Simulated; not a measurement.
# Co (Cobalt): a relaxation

Aim: for Co (Cobalt), relax the bulk.

Method: DFT LDA, scalar-relativistic, plane waves, PAW.

### 1 The structure to begin with

It takes space group P6_3/mmc (No. 194, hexagonal). The conventional cell has a = 2.507 Å, b = 2.507 Å, c = 4.070 Å, α = 90.00°, β = 90.00°, γ = 120.00°. Around Co (site symmetry -6m2) lie 12 Co at 2.50 to 2.51 Å.

Coordinates:

```xyz
2
Lattice="2.5074 0.0000 0.0000 -1.2537 2.1715 0.0000 0.0000 0.0000 4.0699" Properties=species:S:1:pos:R:3 pbc="T T T"
Co    0.0000    1.4476    1.0175
Co    1.2537    0.7238    3.0524
```

The structure comes from the Crystallography Open Database.

(A quick probe on a coarse mesh, which set the mesh and smearing, is not shown.)

### 3 Coarse relaxation

The input, input.yaml:

```yaml
crystal:
  lattice:
    - [2.5074, 0.0, 0.0]
    - [-1.2537, 2.1714720974, 0.0]
    - [0.0, 0.0, 4.0699]
  atoms:
    - { symbol: Co, position: [0.3333333333, 0.6666666667, 0.25], spin: 1.76 }
    - { symbol: Co, position: [0.6666666667, 0.3333333333, 0.75], spin: 1.76 }
basis:
  ecutwfc: 420
kpoints:
  mp_grid: { grid: [9, 9, 6] }
hamiltonian:
  xc: lda
scf:
  occupations: { method: gaussian, width: 0.1 }
output:
  forces: true
  stress: true
  eigenvalues: true
  populations: true
magnetization:
  spin_polarized: true
relax:
  adjacent_minimum: "off"
  f_tol: 0.05
  max_steps: 80
  cell: { stress_tol: 0.5 }
```

On the command line:

```
dft run input.yaml --threads 2 --pin off --max-ram 5120MiB --backend cpu --events-out ev --progress --plain --runs-dir out
```

Further runs follow: relaxing cell and atoms.

**Question.** What will these runs give? Wanted: bulk: relaxed cell; bulk: volume; bulk: total moment.

As calculated:

```
                  quantity                                                                       value
        bulk: relaxed cell  a = 2.429 Å, b = 2.429 Å, c = 3.919 Å, α = 90.00°, β = 90.00°, γ = 120.00°
bulk: space group (0.01 Å)                                                          P6_3/mmc (No. 194)
              bulk: volume                                                               10.01 Å³/atom
        bulk: total moment                                                                3.04 μB/cell
```

What this shows: Relaxation lowered the bulk's volume by 9.6 %. A change this large, from a start under high stress, points beyond the functional: the entry may be disordered, lack atoms or hold sites in another order than in this ordered cell, or the electronic state differs. Against the measured lattice constant a of Co, 2.5071 Å (293.15 K; a printed reference work, data compilation), the calculated 2.429 Å is off by -3.1 %. That is the cell relaxed with LDA, without thermal expansion or zero-point motion.

**Sources of the measured values.**

A printed reference work, data compilation reports, for a bulk crystal of Co at 293.15 K: lattice constant a 2.5071 Å.

Wall-clock times with 2 atoms in the input: LDA single point, 1.8 s; LDA cell relaxation (2 runs), 12 to 48 s each. They ran on 2 threads of Intel Xeon Platinum 8259CL (Skylake/Cascade Lake). This isn't a like-for-like benchmark. The hosts were shared with other jobs. The program was a development build.
